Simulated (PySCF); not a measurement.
**UCAM-B3LYP/def2-TZVPP run of CaH (SMILES [CaH])**

What is the energy change on altering one bond length of CaH at UCAM-B3LYP/def2-TZVPP? The job is set up through a Python script.

Program for the calculation: PySCF 2.14.0.

2 further runs of the same task are left out: 2 set aside as unsound or not needed.

**What is known from experiment.**

**Q: Where do the lowest electronic transitions lie?**
A: Laser-induced fluorescence on a cryogenic buffer-gas beam puts the 0-0 line to $A\,^2\Pi_{1/2}$ ($J'=1/2$) at $431.274552$ THz and that to $B\,^2\Sigma^+$ ($N'=0$) at $472.026689$ THz, each within $0.00006$ THz [1]. Both are single lines from the $N''=1$, $J''=3/2$, $F''=2$ level of $X\,^2\Sigma^+$, with the hyperfine structure of the upper states unresolved [1]. They are therefore not band origins.

**Q: What are the vibrational spacings?**
A: Differences between lines of the same experiment give $37.7718$ THz for $v=0$ to $1$ in the ground state and $36.6249$ THz for $v=1$ to $2$, both at $N=1$ [1]. The $v=0$ to $1$ spacing is $38.8393$ THz in $A\,^2\Pi_{1/2}$ and $37.3022$ THz in $B\,^2\Sigma^+$ [1]. A compiled harmonic frequency for the ground state of $^{40}\mathrm{Ca}^{1}\mathrm{H}$ is $1299\ \mathrm{cm^{-1}}$ [3]. This is the number to set beside a harmonic calculation, since anharmonicity lowers the first measured spacing by about $40\ \mathrm{cm^{-1}}$.

**Q: What is known of the geometry?**
A: The compiled equilibrium bond length, from molecular spectroscopy, is $2.0020$ Å [3]. Millimetre-wave absorption, on metal vapour reacted with hydrogen atoms, gives a compiled rotational constant $B_0 = 126.7729$ GHz for the main isotopologue [4]. $B_0$ includes zero-point motion and lies about 1% below the constant of the equilibrium structure.

**Q: What is the enthalpy of formation?**
A: Compiled values for the gas, formed from the elements, are $54.7$ kcal/mol at $298.15$ K and $55$ kcal/mol at 0 K [2].

**Q: What are the electron $g$ values?**
A: The compiled values are $g_\parallel - 2 = (13 \pm 4)\times10^{-4}$ and $g_\perp - 2 = (-34 \pm 4)\times10^{-4}$ [5]. They probably come from electron spin resonance of matrix-isolated molecules rather than of the free gas, so a small matrix shift may be included. They are counted from exactly 2, so a calculated shift from the free-electron value needs about $23\times10^{-4}$ added before comparison.

Sources

[1] "Probing the limits of optical cycling in a predissociative diatomic molecule" (2023, arXiv:2306.01184)
[2] a printed reference work, on thermochemical properties of cadmium and calcium compounds
[3] a printed reference work, on spectroscopic constants of diatomic molecules
[4] a printed reference work, on millimeter-wave rotational spectroscopy of metal-containing small molecules
[5] a printed reference work, on relativistic calculation of molecular electronic g-tensors

This is context; the session makes no direct comparison.

### 1 The structure to begin with

CaH has 2 atoms, charge 0, and is taken as a doublet. SMILES: `[CaH]`. Geometry: relaxed at PBE0-D4/def2-TZVP.

Bond lengths: Ca1–H2 1.990 Å.

### 2 A single-point energy at UCAM-B3LYP/def2-TZVPP

The input, calc.py:

```python
from pyscf import gto, dft

mol = gto.M(
    atom='Ca 0.000000 0.000000 0.020040; H -0.000000 -0.000000 2.009840',
    charge=0,
    spin=1,
    max_memory=1860,
    verbose=3,
    basis='def2-tzvpp',
)

myscf = dft.UKS(mol, xc='cam-b3lyp')
myscf.grids.level = 5
myscf.conv_tol = 1e-10
myscf.kernel()
if not myscf.converged:
    myscf = myscf.newton().run(myscf.mo_coeff, myscf.mo_occ)

energy = myscf.e_tot
print('Final energy', energy)
```

The run is started by

```bash
$ OMP_NUM_THREADS=1 python calc.py
```

What it wrote:

```text
converged SCF energy = -678.15566675761  <S^2> = 0.7521972  2S+1 = 2.002196
Final energy -678.1556667576102
```

Wall time 6.3 s (1 thread of Arm Neoverse V1, shared host); peak memory 0.26 GiB.

### 3 The distorted shape, same level

The input, calc.py:

```python
from pyscf import gto, dft

mol = gto.M(
    atom='''
Ca       0.000000       0.000000      -0.974860
H        0.000000       0.000000       2.009840
''',
    spin=1,
    verbose=3,
    max_memory=1860,
    basis='def2-tzvpp',
)

mf = dft.UKS(mol, xc='cam-b3lyp')
mf.grids.level = 5
mf.conv_tol = 1e-10
mf.kernel()
if not mf.converged:
    mf = mf.newton().run(mf.mo_coeff, mf.mo_occ)

etot = mf.e_tot
print('Final energy', etot)
```

The run is started by

```bash
$ OMP_NUM_THREADS=1 python calc.py
```

What it wrote:

```text
converged SCF energy = -678.112463565505  <S^2> = 0.79626634  2S+1 = 2.0457432
Final energy -678.1124635655051
```

It took 6.6 s on 1 thread of Arm Neoverse V1, shared host; peak memory 0.26 GiB.

### 4 Summary of results

Level: UCAM-B3LYP/def2-TZVPP.

```
                                                          quantity          value
                                         first shape: total energy  -678.15567 Eh
                                        first shape: dipole moment         2.62 D
                   first shape: HOMO energy (highest over α and β)       -4.94 eV
                    first shape: LUMO energy (lowest over α and β)       -1.39 eV
                                                 first shape: ⟨S²⟩          0.752
                                     distorted shape: total energy  -678.11246 Eh
                                    distorted shape: dipole moment         4.65 D
               distorted shape: HOMO energy (highest over α and β)       -5.59 eV
                distorted shape: LUMO energy (lowest over α and β)       -1.88 eV
                                             distorted shape: ⟨S²⟩          0.796
energy change with the Ca1–H2 bond stretched from 1.990 to 2.985 Å       1.176 eV
```

What this shows: With the Ca1–H2 bond stretched from 1.990 to 2.985 Å the energy rises by 1.18 eV (27 kcal/mol). The first shape isn't relaxed at this level, so the change isn't measured from a minimum.
